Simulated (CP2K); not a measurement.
# IBr (iodine monobromide) at GFN2-xTB

Aim: the energy change on altering one bond length of IBr (iodine monobromide) at GFN2-xTB, from 2 runs. 

The calculation is run with CP2K 2026.2.

2 further runs of the same task are left out: 2 that didn't finish.

**Experimental background.**

Iodine monobromide is a heteronuclear diatomic interhalogen; the values below refer to the gas-phase molecule.

The equilibrium I–Br distance from microwave spectroscopy is 2.4691 Å [7]. A compiled bond length of 2.485 Å [8] is an older value and is too long for the equilibrium distance.

Compiled values for the dissociation of IBr into iodine and bromine atoms are 41.9 kcal/mol [4] and 1.82 eV [6], which are equal within rounding. The first is listed for 298 K but matches the dissociation energy at 0 K; the bond enthalpy at 298 K is higher by roughly 0.6 kcal/mol. An experimental bond energy of 42.8 kcal/mol is also tabulated [5], 0.9 kcal/mol above the first.

The compiled standard enthalpy of formation of the gas is 9.76 kcal/mol [1], or 40.8 kJ/mol at 298.15 K [3], the same value in different units. At 0 K it is 11.91 ± 0.02 kcal/mol [2]. The two temperatures imply different reference states, since bromine is conventionally liquid at 298 K but solid at 0 K, so the values are not interchangeable.

X-ray absorption was recorded through the ion yield from an effusive jet of IBr, using synchrotron radiation. The pre-edge resonance at the Br K-edge, a transition from Br 1s to the 4pσ* orbital, lies at about 13474 eV, roughly 1 eV higher than in Br₂ and 2 eV lower than in CF₃Br [9]. The I K-edge has its inflection point at about 33165 eV, on an energy scale calibrated at the Xe K-edge; it is broadened by a lifetime width of about 10 eV and by pre-edge resonances [9]. Neither energy is a direct measure of a 1s ionization energy.

Sources

[1] a printed reference work, on standard formation enthalpies of inorganic substances
[2] a printed reference work, on enthalpies of formation of small gas molecules
[3] a printed reference work, on standard thermodynamic properties of inorganic substances
[4] a printed reference work, on bond dissociation energies of gaseous molecules
[5] a printed reference work, on polar covalence and bond energies of gaseous halides
[6] a printed reference work, on electron affinities and diatomic molecule dissociation energies
[7] a printed reference work, on gas-phase molecular structures of inorganic compounds
[8] a printed reference work, on equilibrium geometries of small main-group molecules
[9] "X-ray induced electron and ion fragmentation dynamics in IBr" (2023, arXiv:2302.02495)

This is context; the session makes no direct comparison.

## Step 1: The molecule

The species is IBr (2 atoms), meant as a singlet with charge 0. As SMILES, `BrI`. The coordinates come from a GFN2-xTB relaxation.

Bond lengths: Br1–I2 2.458 Å.

## Step 2: The energy at GFN2-xTB

gas.inp

```
&global
  project_name gas
  run_type ENERGY
  print_level MEDIUM
&end global
&force_eval
  method QS
  &dft
    &qs
      method XTB
      eps_default 1.0E-10
      &xtb
        gfn_type TBLITE
        &tblite
          method GFN2
        &end tblite
        check_atomic_charges F
      &end xtb
    &end qs
    &poisson
      periodic NONE
      poisson_solver ANALYTIC
    &end poisson
    &scf
      scf_guess ATOMIC
      eps_scf 1.0E-07
      max_scf 150
      added_mos 2
      &diagonalization
        algorithm STANDARD
      &end diagonalization
      &mixing
        method DIRECT_P_MIXING
        alpha 0.4
      &end mixing
      &smear ON
        method FERMI_DIRAC
        electronic_temperature [K] 300
      &end smear
    &end scf
    ! extra output
    &print
      &moments
        periodic F
        reference COM
        max_moment 1
      &end moments
      &mo ON
        energies T
        occupation_numbers T
        ndigits 6
        &each
          qs_scf 0
        &end each
        add_last NUMERIC
      &end mo
      &hirshfeld OFF
      &end hirshfeld
    &end print
  &end dft
  &subsys
    ! vacuum box
    &cell
      abc 8 8 10.5
      periodic NONE
    &end cell
    &coord
      SCALED T
      Br   0.50000000   0.50000000   0.38295381
      I    0.50000000   0.50000000   0.61704619
    &end coord
  &end subsys
&end force_eval
```

The run is started by

```bash
$ OMP_NUM_THREADS=1 cp2k.psmp gas.inp > gas.out
```

The program printed:

```text
CP2K| version string:                                       CP2K version 2026.2
[...]
 GLOBAL| Method name                                                        CP2K
[...]
 GLOBAL| Run type                                                         ENERGY
[...]
                             - Atoms:                                          2
[...]
                             - Spherical basis functions:                     18
[...]
 Number of electrons:                                                         14
[...]
  *** SCF run converged in    12 steps ***
[...]
  Fermi energy:                                                -0.36580444757075
[...]
 TB_DIPOLE| Moment [Debye]          0.00000000       0.00000000       0.61042705
 TB_DIPOLE| Derivative [a.u.]       0.00000000       0.00000000       0.00000000
[...]
 ENERGY| Total FORCE_EVAL ( QS ) energy [hartree]             -7.914024581263964
[...]
```

It took 0.93 s on 1 thread of Intel Xeon 6975P-C (Granite Rapids), shared host; peak memory 0.19 GiB.

## Step 3: The distorted shape at the same level

mol.inp

```
&GLOBAL
   PROJECT mol
   RUN_TYPE ENERGY
   PRINT_LEVEL MEDIUM
&END GLOBAL
&FORCE_EVAL
   METHOD QUICKSTEP
   &DFT
      &QS
         METHOD XTB
         EPS_DEFAULT 1.0E-10
         &XTB
            GFN_TYPE TBLITE
            &TBLITE
               METHOD GFN2
            &END TBLITE
            CHECK_ATOMIC_CHARGES F
         &END XTB
      &END QS
      &POISSON
         PERIODIC NONE
         POISSON_SOLVER ANALYTIC
      &END POISSON
      &SCF
         SCF_GUESS ATOMIC
         EPS_SCF 1.0E-07
         MAX_SCF 150
         ADDED_MOS 2
         &DIAGONALIZATION
            ALGORITHM STANDARD
         &END DIAGONALIZATION
         &MIXING
            METHOD DIRECT_P_MIXING
            ALPHA 0.4
         &END MIXING
         &SMEAR ON
            METHOD FERMI_DIRAC
            ELECTRONIC_TEMPERATURE [K] 300
         &END SMEAR
      &END SCF
      &PRINT
         &MOMENTS
            PERIODIC F
            REFERENCE COM
            MAX_MOMENT 1
         &END MOMENTS
         &MO ON
            ENERGIES T
            OCCUPATION_NUMBERS T
            NDIGITS 6
            &EACH
               QS_SCF 0
            &END EACH
            ADD_LAST NUMERIC
         &END MO
         &HIRSHFELD OFF
         &END HIRSHFELD
      &END PRINT
   &END DFT
   &SUBSYS
      &CELL
         ABC 8.2 8.1 10.4
         PERIODIC NONE
      &END CELL
      &COORD
         SCALED T
         Br   0.49003756   0.49652457   0.38524880
         I    0.50996244   0.50347543   0.61475120
      &END COORD
   &END SUBSYS
&END FORCE_EVAL
```

The run is started by

```bash
$ OMP_NUM_THREADS=1 cp2k.psmp -i mol.inp -o mol.out
```

The program printed:

```text
CP2K| version string:                                       CP2K version 2026.2
[...]
 GLOBAL| Method name                                                        CP2K
[...]
 GLOBAL| Run type                                                         ENERGY
[...]
                             - Atoms:                                          2
[...]
                             - Spherical basis functions:                     18
[...]
 Number of electrons:                                                         14
[...]
  *** SCF run converged in    12 steps ***
[...]
  Fermi energy:                                                -0.35175040122094
[...]
 TB_DIPOLE| Moment [Debye]          0.04175075       0.01438727       0.60992345
 TB_DIPOLE| Derivative [a.u.]       0.00000000       0.00000000       0.00000000
[...]
 ENERGY| Total FORCE_EVAL ( QS ) energy [hartree]             -7.912921569377180
[...]
```

Wall time 0.87 s (1 thread of Intel Xeon 6975P-C (Granite Rapids), shared host); peak memory 0.18 GiB.

## Step 4: Outcome

Level: GFN2-xTB.

| quantity | value |
| --- | --- |
| first shape: total energy | -7.91402 Eh |
| first shape: dipole moment (from atomic charges alone) | 0.61 D |
| first shape: HOMO energy | -11.77 eV |
| first shape: LUMO energy | -9.04 eV |
| first shape: HOMO–LUMO gap | 2.73 eV |
| distorted shape: total energy | -7.91292 Eh |
| distorted shape: dipole moment (from atomic charges alone) | 0.61 D |
| distorted shape: HOMO energy | -11.71 eV |
| distorted shape: LUMO energy | -8.66 eV |
| distorted shape: HOMO–LUMO gap | 3.05 eV |
| energy change with the Br1–I2 bond shortened from 2.458 to 2.393 Å | 0.030 eV |

**Reading.** With the Br1–I2 bond shortened from 2.458 to 2.393 Å the energy rises by 0.03 eV (2.9 kJ/mol). The dipole (first shape) comes from point charges on the atoms alone, without atomic dipoles, so it is partial. The dipole (distorted shape) comes from point charges on the atoms alone, without atomic dipoles, so it is partial.
